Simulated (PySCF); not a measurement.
# SO3 (SMILES O=S(=O)=O) at NEVPT2(8,8)/cc-pVDZ

What is the vertical ionisation energy of SO3 at NEVPT2(8,8)/cc-pVDZ? Input form: a Python script.

The calculation is run with PySCF 2.14.0.

3 further runs of the same task are left out: 1 that didn't finish, 2 set aside as unsound or not needed.

**What is known from experiment.**

Sulfur trioxide, SO₃, free molecule

The free SO₃ molecule is planar with D₃h symmetry, its three equivalent S–O bonds having strong multiple-bond character and a length of 1.4198 Å from infrared spectroscopy, a compiled value [8]. Removing one oxygen atom to leave SO₂ takes 342.7 kJ/mol in a reference compilation [7]. A static well depth exceeds the zero-kelvin dissociation energy by roughly 14 kJ/mol, the zero-point energy lost when the bond breaks.

For formation of the gas from the elements, reference works give enthalpies of −94.6 kcal/mol at 298.16 K [1], −94.39 kcal/mol at 298.15 K [2] and −395.4 kJ/mol [3]; these agree to within about 1 kJ/mol. The compiled standard molar entropy of the gas is 256.65 J/(mol K) at 298.15 K [4].

The electrons are firmly held, with a compiled first ionisation energy of 12.82 eV [6]. The oxygen atoms are only weakly basic: the compiled proton affinity is 588.3 kJ/mol [5], well below that of water.

The asymmetric stretch ν₃ is represented by an infrared band at 1396 cm⁻¹, assigned to SO₃ in an SO₂-containing mixed ice irradiated with soft X-rays at 50 K [9]. The same table also lists the band for unirradiated ice at 90 K [9], which makes its assignment to an irradiation product uncertain. It belongs in any case to a molecule in ice, and is a poor reference for the free molecule.

Sources

[1] a printed reference work, on thermodynamic properties and molecular dipole moments tables
[2] a printed reference work, on heats and free energies of formation of compounds
[3] a printed reference work, on standard thermodynamic properties of inorganic and organic substances
[4] a printed reference work, on thermochemical data of inorganic oxides and sulfates
[5] a printed reference work, on gas-phase proton affinities of small molecules
[6] a printed reference work, on ionisation energies of gas-phase atoms and small molecules
[7] a printed reference work, on melting points, boiling points and bond dissociation energies
[8] a printed reference work, on gas-phase molecular structures of inorganic molecules
[9] "The effect of broadband soft X-rays in SO2-containing ices: Implication on the photochemistry of ices towards young stellar objects" (2015, arXiv:1509.00237)

The runs below aren't set against these values.

## (1) Starting point

SO3: 4 atoms, total charge 0, spin state singlet. SMILES: `O=S(=O)=O`. The shape is that of a PBE0-D4/def2-TZVP optimisation.

Bond lengths: O1–S2 1.419 Å, S2–O3 1.419 Å, S2–O4 1.419 Å. Angles: O1–S2–O3 120.0°, O1–S2–O4 120.0°, O3–S2–O4 120.0°.

## (2) A single-point energy at NEVPT2(8,8)/cc-pVDZ

Input file run.py:

```python
import numpy
from pyscf import gto, scf, mp, mcscf, mrpt

mol = gto.M(
    atom=[
    ('O', (-1.121570, -0.684610, 0.536720)),
    ('S', (0.000010, -0.000030, -0.000040)),
    ('O', (1.308940, -0.327680, 0.440460)),
    ('O', (-0.187380, 1.012320, -0.977150)),
],
    verbose=4,
    spin=0,
    basis='cc-pvdz',
    max_memory=1860,
)

mf = mol.RHF()
mf.conv_tol = 1e-10
mf.kernel()
if not mf.converged:
    mf = mf.newton().run(mf.mo_coeff, mf.mo_occ)

pt = mp.MP2(scf.addons.convert_to_uhf(mf)).run()
noons, natorbs = mcscf.addons.make_natural_orbitals(pt)
print('natural occupations', numpy.round(noons[:40], 4))
cas = mcscf.CASSCF(mf, 8, 8)
cas.fix_spin_(ss=0.0)
cas.natorb = True
cas.kernel(natorbs)
e_pt2 = mrpt.NEVPT(cas).kernel()
e_final = cas.e_tot + e_pt2
print('Final energy', e_final)
```

Launch:

```sh
$ OMP_NUM_THREADS=1 python run.py
```

Log:

```text
PySCF version 2.14.0

[INPUT] num. atoms = 4
[INPUT] num. electrons = 40
[INPUT] charge = 0
[INPUT] spin (= nelec alpha-beta = 2S) = 0
[INPUT] symmetry False subgroup None
[INPUT] Mole.unit = angstrom
[INPUT] Symbol           X                Y                Z      unit          X                Y                Z       unit  Magmom
[INPUT]  1 O     -1.121570000000  -0.684610000000   0.536720000000 AA   -2.119460129528  -1.293725402138   1.014253805577 Bohr   0.0
[INPUT]  2 S      0.000010000000  -0.000030000000  -0.000040000000 AA    0.000018897261  -0.000056691784  -0.000075589045 Bohr   0.0
[INPUT]  3 O      1.308940000000  -0.327680000000   0.440460000000 AA    2.473538113488  -0.619225456497   0.832348768826 Bohr   0.0
[INPUT]  4 O     -0.187380000000   1.012320000000  -0.977150000000 AA   -0.354096881221   1.913007550420  -1.846545882619 Bohr   0.0

nuclear repulsion = 184.488954445874
number of shells = 20
number of NR pGTOs = 119
number of NR cGTOs = 60
basis = cc-pvdz
ecp = {}

[... 37 lines left out ...]
converged SCF energy = -621.992352127956
[... 34 lines left out ...]
sorting_mo_energy = False
[... 88 lines left out ...]
1-step CASSCF converged in  37 macro (621 JK 134 micro) steps
[... 3 lines left out ...]
Natural orbital (expansion on meta-Lowdin AOs) in CAS space
[... 29 lines left out ...]
CASSCF energy = -622.115670500614
[... 7 lines left out ...]
Natural orbital (expansion on meta-Lowdin AOs) in CAS space
               #1        #2        #3        #4        #5
0 O 1s          -0.00213  -0.00000   0.00182   0.00000  -0.00000
0 O 2s          -0.01427  -0.00002  -0.02522   0.00002   0.00001
0 O 3s          -0.03090  -0.00001   0.02329   0.00001   0.00001
[... 56 lines of this table left out ...]
3 O 3dx2-y2     -0.01865  -0.01674  -0.02706  -0.01931   0.00451
               #6        #7        #8
0 O 1s           0.00074  -0.00002  -0.00083
0 O 2s          -0.19258   0.00417   0.21047
0 O 3s          -0.08044   0.00207   0.10348
[... 56 lines of this table left out ...]
3 O 3dx2-y2      0.01374  -0.03806  -0.01288
<CAS-nat-orb|mo-hf>  17     9        0.44025218
<CAS-nat-orb|mo-hf>  17     12       0.56819617
<CAS-nat-orb|mo-hf>  17     14       0.41064772
<CAS-nat-orb|mo-hf>  18     13      -0.74396080
<CAS-nat-orb|mo-hf>  18     18       0.63108559
<CAS-nat-orb|mo-hf>  19     11      -0.40630181
<CAS-nat-orb|mo-hf>  19     15       0.50040513
<CAS-nat-orb|mo-hf>  19     16       0.40180189
<CAS-nat-orb|mo-hf>  19     17      -0.53616691
<CAS-nat-orb|mo-hf>  20     19       0.94707326
<CAS-nat-orb|mo-hf>  21     21       0.91571023
<CAS-nat-orb|mo-hf>  22     22       0.75156630
<CAS-nat-orb|mo-hf>  23     29       0.68905639
<CAS-nat-orb|mo-hf>  23     35       0.62355317
<CAS-nat-orb|mo-hf>  24     27      -0.52057246
<CAS-nat-orb|mo-hf>  24     41      -0.40408295
<CAS-nat-orb|mo-hf>  24     42       0.49975276
Sr    (-1)',   E = -0.01151691754397
Si    (+1)',   E = -0.00554431538789
Sijrs (0)  ,   E = -0.23172105333247
Sijr  (+1) ,   E = -0.04496811134696
Srsi  (-1) ,   E = -0.08798482700798
Srs   (-2) ,   E = -0.03915282579032
Sij   (+2) ,   E = -0.00630417068445
Sir   (0)' ,   E = -0.12031895705331
Nevpt2 Energy = -0.547511178147348
Final energy -622.6631816787611
```

Wall time 25 s (1 thread of Arm Neoverse V1, shared host); peak memory 0.17 GiB.

## (3) The doublet cation

Input file input.py:

```python
import numpy
from pyscf import gto, scf, mp, mcscf, mrpt

mol = gto.M(
    atom='O -1.121570 -0.684610 0.536720; S 0.000010 -0.000030 -0.000040; O 1.308940 -0.327680 0.440460; O -0.187380 1.012320 -0.977150',
    verbose=3,
    max_memory=1860,
    basis='cc-pvdz',
    spin=1,
    charge=1,
)

mf = scf.ROHF(mol)
mf.conv_tol = 1e-10
mf.kernel()
if not mf.converged:
    mf = mf.newton().run(mf.mo_coeff, mf.mo_occ)

pt = mp.MP2(scf.addons.convert_to_uhf(mf)).run()
noons, natorbs = mcscf.addons.make_natural_orbitals(pt)
print('natural occupations', numpy.round(noons[:40], 4))
cas = mcscf.CASSCF(mf, 8, 7)
cas.fix_spin_(ss=0.75)
cas.natorb = True
cas.kernel(natorbs)
e_pt2 = mrpt.NEVPT(cas).kernel()
energy = cas.e_tot + e_pt2
print('E = %.10f Eh' % energy)
```

Launch:

```sh
$ OMP_NUM_THREADS=1 python input.py
```

Log:

```text
converged SCF energy = -621.49683412879
E(UMP2) = -622.271666727991  E_corr = -0.774832599201233
E(SCS-UMP2) = -622.229430140825  E_corr = -0.732596012034694
natural occupations [2.     1.9999 1.9999 1.9999 1.9999 1.9997 1.9997 1.9997 1.9874 1.9854
 1.9854 1.9676 1.9613 1.9514 1.9514 1.9311 1.9311 1.9156 1.9156 1.0536
 0.1099 0.0702 0.0459 0.0459 0.0211 0.0211 0.0149 0.0149 0.0099 0.0099
 0.0096 0.0092 0.0059 0.0059 0.0059 0.0054 0.0054 0.0053 0.0044 0.0042]
CASSCF energy = -621.653856241250
CASCI E = -621.653856241250  E(CI) = -17.4509516613840  S^2 = 0.7500000
Sr    (-1)',   E = -0.01125786987063
Si    (+1)',   E = -0.00916693337831
Sijrs (0)  ,   E = -0.24321189858924
Sijr  (+1) ,   E = -0.07106015573076
Srsi  (-1) ,   E = -0.05791485938215
Srs   (-2) ,   E = -0.03812631789033
Sij   (+2) ,   E = -0.01124150451041
Sir   (0)' ,   E = -0.08765634149744
Nevpt2 Energy = -0.529635880849292
E = -622.1834921221 Eh
```

Wall time 11 s (1 thread of Arm Neoverse V1, shared host); peak memory 0.17 GiB.

## (4) Results

Level: NEVPT2(8,8)/cc-pVDZ.

| quantity | value |
| --- | --- |
| singlet SO3: total energy | -622.66318 Eh |
| singlet SO3: dipole moment (Hartree–Fock density) | 0.00 D |
| singlet SO3: HOMO energy (Hartree–Fock orbitals) | -14.36 eV |
| singlet SO3: LUMO energy (Hartree–Fock orbitals) | 1.67 eV |
| singlet SO3: HOMO–LUMO gap (Hartree–Fock orbitals) | 16.03 eV |
| doublet cation: total energy | -622.18349 Eh |
| vertical ionisation energy (to the doublet cation) | 13.053 eV |

What this shows: Removing an electron at fixed nuclei costs 13.05 eV (301 kcal/mol). Mulliken charges (doublet cation) of the mean-field density run from -0.14 on O1 to +1.43 on S2.
